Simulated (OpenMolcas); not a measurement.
# NO2 (SMILES [O]N=O): a chain of runs

We compute a single-point energy (UHF/STO-3G), then the energy (CASSCF(5,5)/STO-3G), then a single-point energy (CASPT2(5,5)/STO-3G), then a single-point energy (SC-NEVPT2(5,5)/STO-3G) of NO2. 

Program for the calculation: OpenMolcas 26.06.

1 further run of the same task is left out (for a known fault of the program).

**Experimental background.**

Nitrogen dioxide is a bent molecule. In the gas phase, a compiled structure gives an N–O bond length of 1.188 ± 0.005 Å and an O–N–O angle of 134.10 ± 0.25° [4].

Its compiled enthalpy of formation from the elements, for the ideal gas at 0 K, is 8.59 ± 0.2 kcal/mol [1]. At 298 K, reference works give 34.23 ± 0.5 kJ/mol [2] and 7.93 kcal/mol [3]. The second of these is about 33 kJ/mol, so the two differ by roughly 1 kJ/mol, more than the uncertainty attached to the first. The molar heat capacity of the gas at constant volume is listed as 6.9 cal/(mol K) at room temperature [8].

The first adiabatic ionisation energy is 9.586 ± 0.002 eV [6] and the electron affinity 2.273 eV [7], both compiled values. The gas-phase proton affinity is tabulated as 591.0 kJ/mol [5]. For the oxygen 1s level, a compilation of gas-phase photoelectron data gives a binding energy of 541.3 eV [11].

The permanent electric dipole moment is listed as 0.316 × 10⁻¹⁸ esu cm, and the mean polarisability volume as 30.2 × 10⁻²⁵ cm³ [9].

In the near infrared, the ν₁+3ν₃ combination band of the main isotopologue, ¹⁶O¹⁴N¹⁶O, is centred at 5984.7 cm⁻¹, a value quoted from earlier work [10]. The same band of ¹⁸O¹⁴N¹⁸O was first observed at 5854 cm⁻¹, with a Fourier-transform spectrometer coupled to an optical cavity that lengthens the absorption path [10]. That measurement was made at room temperature on a gas mixture at a total pressure of 8.2 mbar, prepared by oxygen exchange between NO₂ and H₂¹⁸O [10]. Replacing both oxygen atoms thus lowers the band centre by about 131 cm⁻¹. Because of anharmonicity, both centres lie below the corresponding sums of harmonic wavenumbers.

Sources

[1] a printed reference work, on enthalpies of formation of small gas molecules
[2] a printed reference work, on thermodynamic properties of minerals and nitrogen compounds
[3] a printed reference work, on thermochemical properties of nickel, niobium and nitrogen compounds
[4] a printed reference work, on bond lengths and angles of inorganic molecules
[5] a printed reference work, on gas-phase proton affinities and ionisation energies
[6] a printed reference work, on ionisation energies of gas-phase atoms and small molecules
[7] a printed reference work, on electron affinities and ionization of atoms and molecules
[8] a printed reference work, on kinetic theory and specific heats of gases
[9] a printed reference work, on physical properties of adsorbate gases and vapors
[10] "Experimental observation of the ν1+3ν3 combination bands of 16O14N18O and 18O14N18O in the near infrared spectral region" (2024, doi:10.1016/j.heliyon.2024.e24853)
[11] a printed reference work, on core-level binding energies from photoelectron spectroscopy

This is context; the session makes no direct comparison.

## 1. Starting point

NO2 has 3 atoms, charge 0, and is taken as a doublet. As SMILES, `[O]N=O`. The N2–O3 distance was set to 1.771 Å, away from the relaxed value.

Bond lengths: O1–N2 1.181 Å. A long bond or contact: N2–O3 1.771 Å.

## 2. A single-point energy at UHF/STO-3G (run 1)

File step1.input:

```
&GATEWAY
  BasLib=$CurrDir
  Coord
  3
  bohr
  O      0.10328487    -3.11238649    -0.27118137
  N     -0.74627930    -1.06390447    -0.51939689
  O      0.08726755     2.08019162     0.26658366
  Basis=STO-3G
  Group=NoSym

&SEWARD

&SCF
  UHF
  Spin=2
  Scramble=0.25
  PrOrbitals=1 1
```

The basis set STO-3G is read from a file made from the Basis Set Exchange's data (not shown).

On the command line:

```console
$ export MOLCAS_MEM=1860
$ pymolcas step1.input > step1.log
```

What it wrote, cut to the lines that bear on the results:

```text
--- Start Module: gateway ---
[...]
--- Stop Module: gateway /rc=_RC_ALL_IS_WELL_ ---
--- Start Module: seward ---
[...]
      Basis functions           15
--- Stop Module: seward /rc=_RC_ALL_IS_WELL_ ---
--- Start Module: scf ---
[...]
       Convergence after  54 Iterations
[...]
::    Total SCF energy                               -201.2708563249
[...]
      Total spin, S                                     0.9388376772
[...]
      Total electronic charge=   23.000000
      Total            charge=   -0.000000
[...]
      Dipole Moment (debye):
      Origin of the operator (angstrom)=   -0.0852   -0.3614   -0.0845
                   X=  2.3218E-01               Y= -4.5946E-01               Z=  7.8413E-02           Total=  5.2073E-01
      Quadrupole Moment (debye*angstrom):
[...]
--- Stop Module: scf /rc=_RC_ALL_IS_WELL_ ---
[...]
```

Wall time 2.6 s (1 thread of Arm Neoverse V1, shared host); peak memory 0.37 GiB.

## 3. The energy at CASSCF(5,5)/STO-3G (run 2)

File step2.input:

```
>>> EXPORT MOLCAS_PRINT=2

&GATEWAY
 BasLib = $CurrDir
 Coord
 3
 bohr
 O      0.10328487    -3.11238649    -0.27118137
 N     -0.74627930    -1.06390447    -0.51939689
 O      0.08726755     2.08019162     0.26658366
 Basis = STO-3G
 Group = NoSym

&SEWARD

&RASSCF
 FileOrb = $CurrDir/step1.UnaOrb
 Spin = 2
 Nactel = 5 0 0
 Inactive = 9
 Ras2 = 5
 OrbListing = Nothing
```

The basis set STO-3G is read from a file made from the Basis Set Exchange's data (not shown).

On the command line:

```console
$ export MOLCAS_MEM=1860
$ pymolcas step2.input > step2.log
```

What it wrote, cut to the lines that bear on the results:

```text
--- Start Module: gateway ---
[...]
--- Stop Module: gateway /rc=_RC_ALL_IS_WELL_ ---
--- Start Module: seward ---
[...]
      Basis functions           15
--- Stop Module: seward /rc=_RC_ALL_IS_WELL_ ---
--- Start Module: rasscf ---
[...]
      Number of active orbitals                  5
[...]
      Spin quantum number                      0.5
[...]
      Active orbitals                            5
[...]
      Number of CSFs                            75
[...]
      Number of root(s) required                 1
[...]
      Convergence after 12 iterations
[...]
      printout of CI-coefficients larger than  0.05 for root  1
      energy=    -201.375739
      conf/sym  11111     Coeff  Weight
             1  22u00  -0.86675 0.75125
             6  2udu0  -0.19279 0.03717
            16  2uud0  -0.11124 0.01237
            30  20u20  -0.35933 0.12911
            41  02u02  -0.23105 0.05338
            63  0udu2  -0.05161 0.00266
[...]
      Natural orbitals and occupation numbers for root  1
      sym 1:   1.865622   1.664963   1.001041   0.333957   0.134417
      ************************************************************************************************************************
      *                                                    Final results                                                     *
[...]
::    RASSCF root number  1 Total energy:   -201.37573870
[...]
      Total electronic charge=   23.000000
      Total            charge=   -0.000000
[...]
      Dipole Moment (debye):
      Origin of the operator (angstrom)=   -0.0852   -0.3614   -0.0845
                   X=  4.1779E-01               Y= -3.1939E-01               Z=  1.9447E-01           Total=  5.6069E-01
      Quadrupole Moment (debye*angstrom):
[...]
--- Stop Module: rasscf /rc=_RC_ALL_IS_WELL_ ---
[...]
```

Wall time 1.8 s (1 thread of Arm Neoverse V1, shared host); peak memory 0.37 GiB.

[end of part 1 of 2]
